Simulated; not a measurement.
# Ag: other elements on the same sites

What happens to the structure of Ag under Ag → K? Each swap replaces an element on all its sites; cell and atoms are relaxed again.

Computed with an electronic-structure code (DFT r2SCAN, scalar-relativistic, plane waves, PAW, unless a step's input says otherwise).

**What was measured.**

From a printed reference work, data compilation, for a bulk crystal of K at 293.15 K: lattice constant a 5.334 Å.

How close the calculation comes is told below.

## 1. Starting point

Symmetry: Im-3m, No. 229, cubic system. The conventional cell has a = 3.269 Å, b = 3.269 Å, c = 3.269 Å, α = 90.00°, β = 90.00°, γ = 90.00°. Ag (site symmetry m-3m) has 8 Ag at 2.83 Å as nearest neighbours.

As a file:

```xyz
1
Lattice="-1.6343 1.6343 1.6343 1.6343 -1.6343 1.6343 1.6343 1.6343 -1.6343" Properties=species:S:1:pos:R:3 pbc="T T T"
Ag    0.0000    0.0000    0.0000
```

It goes back to an entry of the Materials Project, which need not be the stable form.

This cell was relaxed beforehand with the same method: volume 17.46 Å³/atom, gap on the mesh none (metal).

## 2. The substitution Ag → K

K starts from the relaxed positions of Ag, with all lengths scaled by 1.265, a guess from tabulated radii.

## 3. A first look at the start (K)

The input, input.yaml:

```yaml
crystal:
  lattice:
    - [-2.0668641082, 2.0668641082, 2.0668641082]
    - [2.0668641082, -2.0668641082, 2.0668641082]
    - [2.0668641082, 2.0668641082, -2.0668641082]
  atoms:
    - { symbol: K, position: [0.0, 0.0, 0.0] }
basis:
  ecutwfc: 500
kpoints:
  mp_grid: { grid: [6, 6, 6] }
hamiltonian:
  xc: r2scan
scf:
  occupations: { method: gaussian, width: 0.1 }
output:
  forces: true
  stress: true
  eigenvalues: true
```

Command:

```sh
> dft run input.yaml --threads 1 --pin off --max-ram 2560MiB --backend cpu --events-out ev --progress --plain --runs-dir out
```

The program printed:

```text
[... 31 lines left out ...]
SCF 1 converged in 6 iterations: F = -1541.691949 eV  dr2 = 1.45e-9
SCF converged after 6 iterations
Free energy (F): -1541.691949 eV
Harris-Foulkes:  -1541.691949 eV  (|F-HF|=3.25e-9)
Internal energy: -1541.678481 eV  (E = F + TS)
E sigma→0 (E₀):  -1541.685215 eV
Entropy (-TS):   -0.013468 eV (-13.468 meV/atom)
Fermi energy:    6.480288 eV
--- Per-component energies (eV) ---
  E_band       = -109.372332
  E_kinetic    = 255.195430
  E_local      = -572.400012  (includes V_loc(G=0)·N_el)
  E_nonlocal   = 13.718590
  E_hartree    = 197.240612
  E_xc         = -133.537084
  E_vxc        = -185.530002  (∫ρ·V_xc dr)
  E_paw        = -788.277422  (= ΣΔE_a)
  E_vpaw       = -25.706795  (= ΣTr[D̂ρ^β])
  E_aug_tail   = -0.000002  (compensation charges beyond the density's cutoff)
  E_vtau       = 10.868826  (kinetic-family band-sum trace: ∫τ·v_τ [+ j·A + Jᵃ·Aᵃ] dr)
  E_ewald      = -513.422408
  E_core_change = -0.196185  (= ΣΔE_core)
  E_smearing   = -0.013468  (= −TS)
  E_closure    = 0.000000  (closes the sum)
  Σ components = -1541.691949   (vs F -1541.691949, Δ=0.00e0)
--- Forces (eV/Å), atoms counted from 1 ---
  atom   1  K      0.00000000    -0.00000000    -0.00000000
  max |Σ_I F_I| component: 1.23e-31 eV/Å
--- Stress (GPa, compression-positive) ---
       10.765690       0.000000      -0.000000
       -0.000000      10.765690       0.000000
       -0.000000       0.000000      10.765690
  P = ⅓ Tr σ = 10.7657 GPa (107.657 kbar)
--- Band table (eV; the first three rows and the last of 16) ---
  k-point 0: bands = ["-27.3446", "-9.7528", "-9.7528", "-9.7528", "2.9778", "11.4017", "11.4017", "11.4017", "12.9360"]
  k-point 1: bands = ["-27.3202", "-9.9371", "-9.8025", "-9.7558", "3.6571", "10.6079", "10.7943", "12.0268", "12.5432"]
  k-point 2: bands = ["-27.2709", "-10.2801", "-9.9000", "-9.7620", "5.2789", "8.8862", "9.9120", "12.9698", "13.1925"]
  k-point 15: bands = ["-27.1809", "-10.1898", "-10.1898", "-10.1898", "7.0300", "7.0300", "13.1336", "13.1336", "13.1336"]
```

Wall time 4.2 s (1 thread of Intel Xeon at 2.50GHz (Skylake/Cascade Lake), shared host); peak memory 0.35 GiB.

From the probe: pressure 10.8 GPa, largest force 0.00 eV/Å, gap on this mesh none (metal). With stress or forces this large, a rough relaxation on a coarse mesh goes ahead of the careful one.

## 4. Coarse relaxation (K)

input.yaml: that of step 3 with these lines changed.

```diff
@@ -19 +19,6 @@
   eigenvalues: true
+relax:
+  adjacent_minimum: "off"
+  f_tol: 0.05
+  max_steps: 60
+  cell: { stress_tol: 0.5 }
```

Command:

```sh
> dft run input.yaml --threads 1 --pin off --max-ram 2560MiB --backend cpu --events-out ev --progress --plain --runs-dir out
```

The program printed:

```text
Warning: RAYON_NUM_THREADS=1 ignored (pool sized by the plan → 1); use --threads N
Engine: dft, x86_64-unknown-linux-gnu
Pseudopotentials: kind: paw
Pseudopotential: K, paw, valence charge 9, recommended cutoff 500 eV (meta_gga), K.paw
Functional definition: r2SCAN
  parameter k0 = 0.174
  parameter k1 = 0.065
  parameter a1 = 4.9479
  exchange = r2scan_x(k0 = k0, k1 = k1, a1 = a1)
  correlation = r2scan_c
Crystal: 1 atoms, lattice volume = 35.318 Å³
Basis set: ecut = 500 eV, 935 PW (Γ), exchange–correlation on 108×108×108 points (64 copies of the dense FFT grid, shifted against one another)
Bands: 9, of which v1, the nominal top of the filled ones, is band 5 counted from 1 (4 counted from 0)
Symmetry: 48 space group operations
Space group: Im-3m (ITA 229), of the structure as read, at distance tolerance 3.3e-5 Å
k-points: 16 of 216
Non-local potential: K, projectors of the file, l = 0: 3, l = 1: 2, l = 2: 2
PAW form: soft (Blöchl's): semilocal exchange-correlation on the pseudo side does not see the compensation charge
PAW frozen core: K, regenerated for the run's functional (the file was generated under x = pbe(κ = 0.804, μ = 0.2195149727645171), c = pbe(β = 0.06672455060314922))
PAW one-centre angular grid: K, 302 points (default); XC on 160 Gauss nodes
Initial density: superposition of atomic densities (neutral atoms: chi_scale 0, normalization atom), corrected by the library's trained network
Initial wavefunctions: pseudopotential atomic-orbital guess
Functional: x = r2scan, c = r2scan; τ floored in thin density (d = 2e-4 eV/Å³)
SCF iter   1: F=—  HF=-1541.682051 eV  |F-HF|=—  |Δ(HF+E_count)|=         —  Δρ=3.09e-3  dr2=1.19e-3  dr2_τ=7.33e-4  ethr=1.77e-3  ⟨swp⟩=5.6  Hψ=1076  notcnv=0
preconditioner: auto → Kerker (q_TF=auto, 2.172 Å⁻¹)  [metal: Δε(μ)=0.045 eV  Ē_g=5.398 eV  σ=0.100 eV  W_gap=0.25  n_scr=12 (ndim 8)  ℏωp=6.2 eV  f_vac=0.000  D(μ)=2.68/eV (n_scr^D=18)]
SCF iter   2: F=—  HF=-1541.691795 eV  |F-HF|=—  |Δ(HF+E_count)|=   9.74e-3  Δρ=1.63e-3  dr2=3.21e-4  dr2_τ=3.63e-5  ethr=1.32e-5  ⟨swp⟩=2.0  Hψ=408  notcnv=0  defer=6
SCF iter   3: F=—  HF=-1541.691878 eV  |F-HF|=—  |Δ(HF+E_count)|=   8.24e-5  Δρ=1.69e-4  dr2=1.13e-5  dr2_τ=1.98e-6  ethr=3.57e-6  ⟨swp⟩=2.7  Hψ=208  notcnv=0  defer=6
SCF iter   4: F=—  HF=-1541.691947 eV  |F-HF|=—  |Δ(HF+E_count)|=   6.97e-5  Δρ=8.24e-5  dr2=1.86e-6  dr2_τ=3.59e-7  ethr=1.26e-7  ⟨swp⟩=2.0  Hψ=212  notcnv=0  defer=6
iter 5 did not close the SCF: its close was put off for the readings that it lacked (scf_convergence_deferred on its scf_iter line)
SCF iter   5: F=-1541.691949 eV  HF=-1541.691948 eV  |F-HF|=5.29e-7  |Δ(HF+E_count)|=   6.30e-7  Δρ=1.51e-5  dr2=5.21e-8  dr2_τ=6.95e-9  ethr=2.06e-8  ⟨swp⟩=2.0  Hψ=209  notcnv=0  defer=6
SCF iter   6: F=-1541.691949 eV  HF=-1541.691949 eV  |F-HF|=3.25e-9  |Δ(HF+E_count)|=   6.00e-7  Δρ=2.40e-6  dr2=1.45e-9  dr2_τ=1.59e-10  ethr=5.79e-10  ⟨swp⟩=3.8  Hψ=615  notcnv=0
SCF 1 converged in 6 iterations: F = -1541.691949 eV  dr2 = 1.45e-9
relax step   1: F+E_penalty+E_count = -1541.69194871 eV  Δ(F+E_penalty+E_count) = +0.000e0 eV  max|allowed force component| = 0.000e0 eV/Å  Δτ_max = 0.0000 Å  P = +10.766 GPa  Ω = 35.318 Å³  (6 SCF iters, dr2 threshold 1.00e-7 eV, accepted)
Crystal: 1 atoms, lattice volume = 40.739 Å³
Basis set: ecut = 500 eV, 1055 PW (Γ), exchange–correlation on 108×108×108 points (64 copies of the dense FFT grid, shifted against one another)
Initial density: handed on by an earlier stage of this run
Initial wavefunctions: those handed on with the density
iter 1 solved again at ethr=7.75e-5 eV; its pass at ethr=3.10e-3 eV (dr2=6.97e-3 eV) is discarded
SCF iter   1: F=—  HF=-1541.742087 eV  |F-HF|=—  |Δ(HF+E_count)|=         —  Δρ=3.52e-3  dr2=7.05e-3  dr2_τ=9.73e-2  ethr=7.75e-5  ⟨swp⟩=1.0  Hψ=1227  notcnv=0
preconditioner: auto → none  [insulator: Δε(μ)=0.287 eV  Ē_g=5.278 eV  σ=0.100 eV  W_gap=0.56  n_scr=12 (ndim 8)  ℏωp=5.8 eV  f_vac=0.000  D(μ)=2.49/eV (n_scr^D=18)  ε∞_Penn≈2.2]
SCF iter   2: F=—  HF=-1541.987085 eV  |F-HF|=—  |Δ(HF+E_count)|=   2.45e-1  Δρ=2.11e-3  dr2=1.18e-3  dr2_τ=7.20e-4  ethr=7.75e-5  ⟨swp⟩=2.0  Hψ=288  notcnv=0
SCF iter   3: F=—  HF=-1541.987018 eV  |F-HF|=—  |Δ(HF+E_count)|=   6.71e-5  Δρ=1.04e-3  dr2=2.58e-4  dr2_τ=4.64e-5  ethr=1.31e-5  ⟨swp⟩=2.0  Hψ=212  notcnv=0
SCF iter   4: F=—  HF=-1541.987039 eV  |F-HF|=—  |Δ(HF+E_count)|=   2.08e-5  Δρ=2.28e-4  dr2=2.24e-5  dr2_τ=2.26e-6  ethr=2.87e-6  ⟨swp⟩=2.0  Hψ=216  notcnv=0
SCF iter   5: F=—  HF=-1541.987036 eV  |F-HF|=—  |Δ(HF+E_count)|=   2.85e-6  Δρ=1.01e-4  dr2=3.93e-6  dr2_τ=4.17e-7  ethr=2.49e-7  ⟨swp⟩=2.0  Hψ=215  notcnv=0
SCF iter   6: F=—  HF=-1541.987035 eV  |F-HF|=—  |Δ(HF+E_count)|=   9.83e-7  Δρ=3.79e-5  dr2=5.38e-7  dr2_τ=6.77e-8  ethr=4.36e-8  ⟨swp⟩=2.0  Hψ=216  notcnv=0
SCF iter   7: F=-1541.987035 eV  HF=-1541.987035 eV  |F-HF|=2.51e-8  |Δ(HF+E_count)|=   9.19e-8  Δρ=1.22e-5  dr2=5.50e-8  dr2_τ=7.38e-9  ethr=1.11e-9  ⟨swp⟩=5.0  Hψ=779  notcnv=0
SCF 2 converged in 7 iterations: F = -1541.987035 eV  dr2 = 5.50e-8
relax step   2: F+E_penalty+E_count = -1541.98703509 eV  Δ(F+E_penalty+E_count) = -2.951e-1 eV  max|allowed force component| = 0.000e0 eV/Å  Δτ_max = 0.0000 Å  P = +6.942 GPa  Ω = 40.739 Å³  energy of the carried Pulay correction = -5.125e-4 eV  (7 SCF iters, dr2 threshold 1.00e-7 eV, accepted)
Crystal: 1 atoms, lattice volume = 46.688 Å³
Basis set: ecut = 500 eV, 1205 PW (Γ), exchange–correlation on 108×108×108 points (64 copies of the dense FFT grid, shifted against one another)
iter 1 solved again at ethr=6.47e-5 eV; its pass at ethr=3.10e-3 eV (dr2=5.83e-3 eV) is discarded
SCF iter   1: F=—  HF=-1541.960096 eV  |F-HF|=—  |Δ(HF+E_count)|=         —  Δρ=2.97e-3  dr2=5.90e-3  dr2_τ=8.81e-2  ethr=6.47e-5  ⟨swp⟩=1.0  Hψ=1232  notcnv=0
preconditioner: auto → none  [insulator: Δε(μ)=0.316 eV  Ē_g=5.168 eV  σ=0.100 eV  W_gap=0.56  n_scr=12 (ndim 8)  ℏωp=5.4 eV  f_vac=0.000  D(μ)=2.48/eV (n_scr^D=18)  ε∞_Penn≈2.1]
SCF iter   2: F=—  HF=-1542.190381 eV  |F-HF|=—  |Δ(HF+E_count)|=   2.30e-1  Δρ=1.91e-3  dr2=1.15e-3  dr2_τ=6.31e-4  ethr=6.47e-5  ⟨swp⟩=2.0  Hψ=288  notcnv=0
SCF iter   3: F=—  HF=-1542.190255 eV  |F-HF|=—  |Δ(HF+E_count)|=   1.26e-4  Δρ=9.53e-4  dr2=2.64e-4  dr2_τ=4.32e-5  ethr=1.28e-5  ⟨swp⟩=2.0  Hψ=215  notcnv=0
SCF iter   4: F=—  HF=-1542.190263 eV  |F-HF|=—  |Δ(HF+E_count)|=   8.02e-6  Δρ=2.20e-4  dr2=2.37e-5  dr2_τ=2.42e-6  ethr=2.93e-6  ⟨swp⟩=2.0  Hψ=216  notcnv=0
SCF iter   5: F=—  HF=-1542.190259 eV  |F-HF|=—  |Δ(HF+E_count)|=   4.09e-6  Δρ=9.84e-5  dr2=4.33e-6  dr2_τ=4.58e-7  ethr=2.63e-7  ⟨swp⟩=2.0  Hψ=215  notcnv=0
SCF iter   6: F=—  HF=-1542.190258 eV  |F-HF|=—  |Δ(HF+E_count)|=   1.10e-6  Δρ=3.67e-5  dr2=5.83e-7  dr2_τ=7.21e-8  ethr=4.81e-8  ⟨swp⟩=2.1  Hψ=217  notcnv=0
SCF iter   7: F=-1542.190257 eV  HF=-1542.190257 eV  |F-HF|=2.88e-8  |Δ(HF+E_count)|=   1.05e-7  Δρ=1.19e-5  dr2=6.13e-8  dr2_τ=8.11e-9  ethr=1.11e-9  ⟨swp⟩=5.2  Hψ=796  notcnv=0
SCF 3 converged in 7 iterations: F = -1542.190257 eV  dr2 = 6.13e-8
relax step   3: F+E_penalty+E_count = -1542.19025739 eV  Δ(F+E_penalty+E_count) = -2.032e-1 eV  max|allowed force component| = 0.000e0 eV/Å  Δτ_max = 0.0000 Å  P = +4.254 GPa  Ω = 46.688 Å³  energy of the carried Pulay correction = -9.976e-4 eV  (7 SCF iters, dr2 threshold 1.00e-7 eV, accepted)
[... 13 lines left out ...]
relax step   4: F+E_penalty+E_count = -1542.32331422 eV  Δ(F+E_penalty+E_count) = -1.331e-1 eV  max|allowed force component| = 0.000e0 eV/Å  Δτ_max = 0.0000 Å  P = +2.473 GPa  Ω = 53.190 Å³  energy of the carried Pulay correction = -1.455e-3 eV  (8 SCF iters, dr2 threshold 1.00e-7 eV, accepted)
[... 13 lines left out ...]
relax step   5: F+E_penalty+E_count = -1542.40511557 eV  Δ(F+E_penalty+E_count) = -8.180e-2 eV  max|allowed force component| = 0.000e0 eV/Å  Δτ_max = 0.0000 Å  P = +1.248 GPa  Ω = 60.459 Å³  energy of the carried Pulay correction = -1.895e-3 eV  (8 SCF iters, dr2 threshold 1.00e-7 eV, accepted)
[... 13 lines left out ...]
relax step   6: F+E_penalty+E_count = -1542.44346267 eV  Δ(F+E_penalty+E_count) = -3.835e-2 eV  max|allowed force component| = 0.000e0 eV/Å  Δτ_max = 0.0000 Å  P = +0.376 GPa  Ω = 68.361 Å³  energy of the carried Pulay correction = -2.306e-3 eV  (8 SCF iters, dr2 threshold 1.00e-7 eV, accepted)
[... 13 lines left out ...]
relax step   7: F+E_penalty+E_count = -1542.44821793 eV  Δ(F+E_penalty+E_count) = -4.755e-3 eV  max|allowed force component| = 0.000e0 eV/Å  Δτ_max = 0.0000 Å  P = +0.019 GPa  Ω = 72.438 Å³  energy of the carried Pulay correction = -2.496e-3 eV  (8 SCF iters, accepted)
Basis set: ecut = 500 eV, 1865 PW (Γ), exchange–correlation on 144×144×144 points (64 copies of the dense FFT grid, shifted against one another)
Initial wavefunctions: pseudopotential atomic-orbital guess (no wavefunctions were taken with the density)
iter 1 solved again at ethr=4.93e-7 eV; its pass at ethr=3.10e-3 eV (dr2=4.44e-5 eV) is discarded
SCF iter   1: F=—  HF=-1542.459746 eV  |F-HF|=—  |Δ(HF+E_count)|=         —  Δρ=8.65e-4  dr2=5.75e-5  dr2_τ=1.49e-4  ethr=4.93e-7  ⟨swp⟩=2.8  Hψ=1468  notcnv=0
preconditioner: auto → none  [insulator: Δε(μ)=0.301 eV  Ē_g=4.570 eV  σ=0.100 eV  W_gap=0.56  n_scr=12 (ndim 8)  ℏωp=4.4 eV  f_vac=0.000  D(μ)=2.48/eV (n_scr^D=18)  ε∞_Penn≈1.9]
SCF iter   2: F=—  HF=-1542.460026 eV  |F-HF|=—  |Δ(HF+E_count)|=   2.79e-4  Δρ=4.38e-4  dr2=1.27e-5  dr2_τ=2.76e-5  ethr=4.93e-7  ⟨swp⟩=2.0  Hψ=216  notcnv=0
SCF iter   3: F=—  HF=-1542.460074 eV  |F-HF|=—  |Δ(HF+E_count)|=   4.85e-5  Δρ=3.14e-5  dr2=8.39e-8  dr2_τ=2.10e-7  ethr=1.42e-7  ⟨swp⟩=2.0  Hψ=216  notcnv=0
SCF iter   4: F=—  HF=-1542.460074 eV  |F-HF|=—  |Δ(HF+E_count)|=   1.51e-7  Δρ=2.01e-6  dr2=9.47e-10  dr2_τ=5.95e-10  ethr=1.11e-11  ⟨swp⟩=3.6  Hψ=684  notcnv=0
SCF iter   5: F=-1542.460074 eV  HF=-1542.460074 eV  |F-HF|=1.52e-10  |Δ(HF+E_count)|=   2.29e-9  Δρ=4.86e-7  dr2=6.09e-11  dr2_τ=2.62e-11  ethr=1.05e-11  ⟨swp⟩=2.2  Hψ=499  notcnv=0
SCF 8 converged in 5 iterations: F = -1542.460074 eV  dr2 = 6.09e-11
relax step   8: F+E_penalty+E_count = -1542.46007422 eV  Δ(F+E_penalty+E_count) = -1.186e-2 eV  max|allowed force component| = 0.000e0 eV/Å  Δτ_max = 0.0000 Å  P = +0.236 GPa  Ω = 72.438 Å³  stress off target by 2.36e-1 GPa  SCF on the basis re-selected at this cell (its energy is not comparable with the rows above)  (5 SCF iters)
basis re-selected at this cell: Δ(F+E_penalty+E_count) = -1.186e-2 eV, ΔP = +0.217 GPa vs the last step (what re-selecting the basis moved, of the pressure what is left beyond the Pulay correction that the steps carried, after the strain that the cell walked since its last selection, with what the two solves' SCF thresholds leave and, on support functions, any second-order correction that the steps lacked; it is no measure of the basis error at this ecutwfc). The dense FFT grid was sized anew with the basis: this SCF ran on 36×36×36 points, the steps before it on 27×27×27, so part of this shift can come from that change (see relax.cell in the input reference). This SCF's stress stands 2.36e-1 GPa from its target on what of the cell is left free (relax.cell.stress_tol is 5.00e-1 GPa) and its largest allowed force component is 0.00e0 eV/Å (relax.f_tol is 5.00e-2 eV/Å): within both
SCF converged after 5 iterations
Free energy (F): -1542.460074 eV
Harris-Foulkes:  -1542.460074 eV  (|F-HF|=1.52e-10)
Internal energy: -1542.447690 eV  (E = F + TS)
E sigma→0 (E₀):  -1542.453882 eV
Entropy (-TS):   -0.012385 eV (-12.385 meV/atom)
Fermi energy:    1.898378 eV
--- Per-component energies (eV) ---
  E_band       = -148.745298
  E_kinetic    = 252.321965
  E_local      = -750.397451  (includes V_loc(G=0)·N_el)
  E_nonlocal   = 12.787034
  E_hartree    = 267.323745
  E_xc         = -132.286178
  E_vxc        = -184.086016  (∫ρ·V_xc dr)
  E_paw        = -787.905410  (= ΣΔE_a)
  E_vpaw       = -25.183531  (= ΣTr[D̂ρ^β])
  E_aug_tail   = -0.000002  (compensation charges beyond the density's cutoff)
  E_vtau       = 11.165041  (kinetic-family band-sum trace: ∫τ·v_τ [+ j·A + Jᵃ·Aᵃ] dr)
  E_ewald      = -404.095207
  E_core_change = -0.196185  (= ΣΔE_core)
  E_smearing   = -0.012385  (= −TS)
  E_closure    = -0.000000  (closes the sum)
  Σ components = -1542.460074   (vs F -1542.460074, Δ=0.00e0)
--- Forces (eV/Å), atoms counted from 1 ---
  atom   1  K     -0.00000000    -0.00000000    -0.00000000
  max |Σ_I F_I| component: 1.64e-32 eV/Å
--- Stress (GPa, compression-positive) ---
        0.236025       0.000000      -0.000000
        0.000000       0.236025      -0.000000
       -0.000000       0.000000       0.236025
  P = ⅓ Tr σ = 0.2360 GPa (2.360 kbar)
--- Band table (eV; the first three rows and the last of 16) ---
  k-point 0: bands = ["-31.6955", "-14.3664", "-14.3664", "-14.3664", "-0.4501", "6.6454", "6.6454", "6.6454", "7.6037"]
  k-point 1: bands = ["-31.6943", "-14.3853", "-14.3725", "-14.3664", "-0.0813", "5.9127", "6.2152", "6.9360", "7.3396"]
  k-point 2: bands = ["-31.6919", "-14.4226", "-14.3848", "-14.3665", "0.9599", "4.2206", "5.6127", "7.4695", "7.6299"]
  k-point 15: bands = ["-31.6872", "-14.4192", "-14.4192", "-14.4192", "3.6493", "3.6493", "5.6931", "5.6931", "5.6931"]
--- Relaxed structure (7 steps of the walk, 7 accepted, 1 SCFs on fresh bases) ---
  F+E_penalty+E_count = -1542.46007422 eV   max|allowed force component| = 0.000e0 eV/Å   (the final SCF, on the basis selected at the relaxed cell)
  cell:  # Å, volume = 72.4384 Å³
    - [-2.6260503227300265, 2.6260503227300265, 2.6260503227300265]
    - [2.6260503227300265, -2.6260503227300265, 2.6260503227300265]
    - [2.6260503227300265, 2.6260503227300265, -2.6260503227300265]
  atoms:
    - { symbol: K, position: [0.0, 0.0, 0.0] }
```

It took 35 s on 1 thread of Intel Xeon at 2.50GHz (Skylake/Cascade Lake), shared host; peak memory 0.52 GiB.

Relaxation path:

| step | energy from step 1 (eV/cell) | largest force component (eV/Å) | pressure (GPa) | volume (Å³) |
| --- | --- | --- | --- | --- |
| 1 | 0.0000 | 0.0000 | 10.77 | 35.32 |
| 2 | -0.2951 | 0.0000 | 6.94 | 40.74 |
| 3 | -0.4983 | 0.0000 | 4.25 | 46.69 |
| 4 | -0.6314 | 0.0000 | 2.47 | 53.19 |
| 5 | -0.7132 | 0.0000 | 1.25 | 60.46 |
| 6 | -0.7515 | 0.0000 | 0.38 | 68.36 |
| 7 | -0.7563 | 0.0000 | 0.02 | 72.44 |
| 8 | -0.7681 | 0.0000 | 0.24 | 72.44 |

Step 1 is the start. Step 8 repeats the geometry before it on a plane-wave basis chosen anew for that cell, so its energy need not be comparable with the rows above.

Lengths and angles in the start's conventional setting:

|  | before | after | change |
| --- | --- | --- | --- |
| a (Å) | 4.134 | 5.252 | +27.1 % |
| b (Å) | 4.134 | 5.252 | +27.1 % |
| c (Å) | 4.134 | 5.252 | +27.1 % |
| volume (Å³/atom) | 35.32 | 72.44 | +105.1 % |
| shortest distance (Å) | 3.580 | 4.548 | +27.1 % |
| space group (0.01 Å) | Im-3m | Im-3m | same |

The run keeps the 48 symmetry operations of the start, so it could not have lowered the symmetry.

[end of part 1 of 2]
